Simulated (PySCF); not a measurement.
# GeO (SMILES [O]=[Ge]) at M06-2X/STO-3G

Aim: the vertical ionisation energy of GeO at M06-2X/STO-3G, from 2 runs. Input form: a Python script.

The calculation is run with PySCF 2.14.0.

13 further runs of the same task are left out: 6 that didn't finish, 7 set aside as unsound or not needed.

**What is known from experiment.**

Germanium monoxide is a closed-shell diatomic with ten valence electrons, isovalent with CO and SiO, and it has a short, strong and polar multiple bond.

The equilibrium Ge–O distance in the X ¹Σ⁺ ground state, compiled from spectroscopy, is 1.625 Å [2]. Two other reference works give 1.651 Å [3] and 1.650 Å [4] for the gaseous molecule. These are old values, too long by about 0.03 Å, and the shorter distance is the one to set beside a computed equilibrium geometry.

The harmonic wavenumber ωₑ of the ground state is 986.49 cm⁻¹, also a compiled spectroscopic value [2]. The observed stretching fundamental of ⁷⁴Ge¹⁶O in an inert gas matrix is 973 cm⁻¹ [5]. The two are different quantities: anharmonicity lowers the fundamental by roughly 9 cm⁻¹, and the matrix can shift it further. A harmonic calculation therefore belongs beside ωₑ.

For the strength of the bond, reference works give 669 kJ/mol [6] and, in an older compilation, a dissociation energy of 6.89 eV [7]; on a common scale they differ by about 4 kJ/mol. Both are somewhat higher than the later accepted value of roughly 660 kJ/mol. The polarity of the bond appears in a total dipole moment of 3.282 D for the gaseous molecule [1].

The compiled standard entropy of the gas, 219.91 J/(mol K) [8], is an old value, lower than later tables by about 4 J/(mol K).

Sources

[1] a printed reference work, on electric dipole moments of small molecules
[2] a printed reference work, on spectroscopic constants of ground-state diatomic molecules
[3] a printed reference work, on bond energies and lengths of gaseous monoxides
[4] a printed reference work, on bond properties of heteronuclear diatomic molecules
[5] a printed reference work, on vibrational frequencies of diatomic molecules and radicals
[6] a printed reference work, on melting points, boiling points and bond dissociation energies
[7] a printed reference work, on electron affinities and diatomic molecule dissociation energies
[8] a printed reference work, on germanium electrode potentials and thermodynamic data

This is context; the session makes no direct comparison.

**1. The molecule**

GeO has 2 atoms, charge 0, and is taken as a singlet. As SMILES, `[O]=[Ge]`. The shape comes from GFN2-xTB, which is rough for such elements, and wasn't checked as a minimum.

Bond lengths: O1–Ge2 1.576 Å.

**2. A single-point energy at M06-2X/STO-3G**

mol.xyz

```xyz
2
GeO
O      0.000000     0.000000     0.000000
Ge     0.000000     0.000000     1.576490
```

run.py

```python
from pyscf import gto, dft

molecule = gto.Mole()
molecule.atom = 'mol.xyz'
molecule.charge = 0
molecule.basis = 'sto-3g'
molecule.verbose = 3
molecule.max_memory = 1860
molecule.build()

mf = dft.RKS(molecule)
mf.xc = 'm06-2x'
mf.grids.level = 5
mf.conv_tol = 1e-10
mf.kernel()
if not mf.converged:
    mf = mf.newton().run(mf.mo_coeff, mf.mo_occ)

e_final = mf.e_tot
print(f'total energy: {e_final:.8f} hartree')
```

Command:

```
$ OMP_NUM_THREADS=1 python run.py
```

Output:

```text
converged SCF energy = -2127.18532198438
total energy: -2127.18532198 hartree
```

Wall time 2.1 s (1 thread of Intel Xeon Platinum 8488C (Sapphire Rapids), shared host); peak memory 0.19 GiB.

**3. The doublet cation**

calc.py

```python
from pyscf import gto, dft

system = gto.Mole()
system.atom = '''
O    0.000000   0.000000   0.000000
Ge   0.000000   0.000000   1.576490
'''
system.verbose = 4
system.spin = 1
system.basis = 'sto-3g'
system.charge = 1
system.max_memory = 1860
system.build()

myscf = dft.UKS(system)
myscf.xc = 'm06-2x'
myscf.conv_tol = 1e-10
myscf.grids.level = 5
myscf.kernel()
if not myscf.converged:
    myscf = myscf.newton().run(myscf.mo_coeff, myscf.mo_occ)

etot = myscf.e_tot
print('Final energy', etot)
```

Command:

```
$ OMP_NUM_THREADS=1 python calc.py
```

Output:

```text
PySCF version 2.14.0

[INPUT] num. atoms = 2
[INPUT] num. electrons = 39
[INPUT] charge = 1
[INPUT] spin (= nelec alpha-beta = 2S) = 1
[INPUT] symmetry False subgroup None
[INPUT] Mole.unit = angstrom
[INPUT] Symbol           X                Y                Z      unit          X                Y                Z       unit  Magmom
[INPUT]  1 O      0.000000000000   0.000000000000   0.000000000000 AA    0.000000000000   0.000000000000   0.000000000000 Bohr   0.0
[INPUT]  2 Ge     0.000000000000   0.000000000000   1.576490000000 AA    0.000000000000   0.000000000000   2.979134338116 Bohr   0.0

nuclear repulsion = 85.9310024139195
number of shells = 11
number of NR pGTOs = 69
number of NR cGTOs = 23
basis = sto-3g
ecp = {}

******** <class 'pyscf.dft.uks.UKS'> ********
method = UKS
initial guess = minao
damping factor = 0
level_shift factor = 0
DIIS = <class 'pyscf.scf.diis.CDIIS'>
diis_start_cycle = 1
diis_space = 8
diis_damp = 0
SCF conv_tol = 1e-10
SCF conv_tol_grad = None
SCF max_cycles = 50
direct_scf = True
direct_scf_tol = 1e-13
number electrons alpha = 20  beta = 19
XC library pyscf.dft.libxc version 7.0.0
    S. Lehtola, C. Steigemann, M. J.T. Oliveira, and M. A.L. Marques.,  SoftwareX 7, 1–5 (2018)
XC functionals = m06-2x
    Y. Zhao and D. G. Truhlar.,  Theor. Chem. Acc. 120, 215 (2008)
    Y. Zhao and D. G. Truhlar.,  Theor. Chem. Acc. 120, 215 (2008)
radial grids:
    Treutler-Ahlrichs [JCP 102, 346 (1995); DOI:10.1063/1.469408] (M4) radial grids

becke partition: Becke, JCP 88, 2547 (1988); DOI:10.1063/1.454033
pruning grids: <function nwchem_prune>
grids dens level: 5
symmetrized grids: False
atomic radii adjust function: <function treutler_atomic_radii_adjust>
small_rho_cutoff = 0
Set gradient conv threshold to 1e-05
tot grids = 87720
init E= -2124.72683629272
[... the frontier-level lines of each cycle are left out ...]


cycle= 1 E= -2126.78018046423  delta_E= -2.05  |g|= 0.35  |ddm|= 1.54
cycle= 2 E= -2126.03165572483  delta_E= 0.749  |g|= 1.26  |ddm|= 1.52
cycle= 3 E= -2126.87685735233  delta_E= -0.845  |g|=  0.1  |ddm|= 1.03
cycle= 4 E= -2126.88360263783  delta_E= -0.00675  |g|= 0.0103  |ddm|= 0.113
cycle= 5 E= -2126.88391611165  delta_E= -0.000313  |g|= 0.00523  |ddm|= 0.0412
cycle= 6 E= -2126.88403643392  delta_E= -0.00012  |g|= 0.00248  |ddm|= 0.0296
cycle= 7 E= -2126.884087013  delta_E= -5.06e-05  |g|= 0.00176  |ddm|= 0.0225
cycle= 8 E= -2126.88411685742  delta_E= -2.98e-05  |g|= 0.000874  |ddm|= 0.027
cycle= 9 E= -2126.88411839362  delta_E= -1.54e-06  |g|= 0.000178  |ddm|= 0.00511
cycle= 10 E= -2126.88411845572  delta_E= -6.21e-08  |g|= 5.62e-05  |ddm|= 0.000845
cycle= 11 E= -2126.88411846866  delta_E= -1.29e-08  |g|= 1.43e-05  |ddm|= 0.000386
cycle= 12 E= -2126.88411846979  delta_E= -1.13e-09  |g|= 1.49e-06  |ddm|= 0.000134
cycle= 13 E= -2126.8841184698  delta_E= -6.82e-12  |g|= 4.82e-07  |ddm|= 8.62e-06
Extra cycle  E= -2126.8841184698  delta_E= 4.55e-13  |g|= 7.86e-07  |ddm|= 1.61e-06
converged SCF energy = -2126.8841184698  <S^2> = 0.75926401  2S+1 = 2.0092427
Final energy -2126.8841184697985
```

Run time: 4.5 s. Hardware: 1 thread of Intel Xeon Platinum 8488C (Sapphire Rapids), shared host; peak memory 0.21 GiB.

**4. Results**

Level: M06-2X/STO-3G.

| quantity | value |
| --- | --- |
| singlet GeO: total energy | -2127.18532 Eh |
| singlet GeO: dipole moment | 0.87 D |
| singlet GeO: HOMO energy | -5.82 eV |
| singlet GeO: LUMO energy | 3.38 eV |
| singlet GeO: HOMO–LUMO gap | 9.20 eV |
| doublet cation: total energy | -2126.88412 Eh |
| doublet cation: HOMO energy (highest over α and β) | -16.94 eV |
| doublet cation: LUMO energy (lowest over α and β) | -10.49 eV |
| doublet cation: ⟨S²⟩ | 0.759 |
| vertical ionisation energy (to the doublet cation) | 8.196 eV |

In words: The vertical ionisation energy comes to 8.20 eV (189 kcal/mol). The negative HOMO energy of the first species, 5.82 eV, lies 2.38 eV below that difference. In a minimal basis such a difference can be off by several eV, whatever the method.
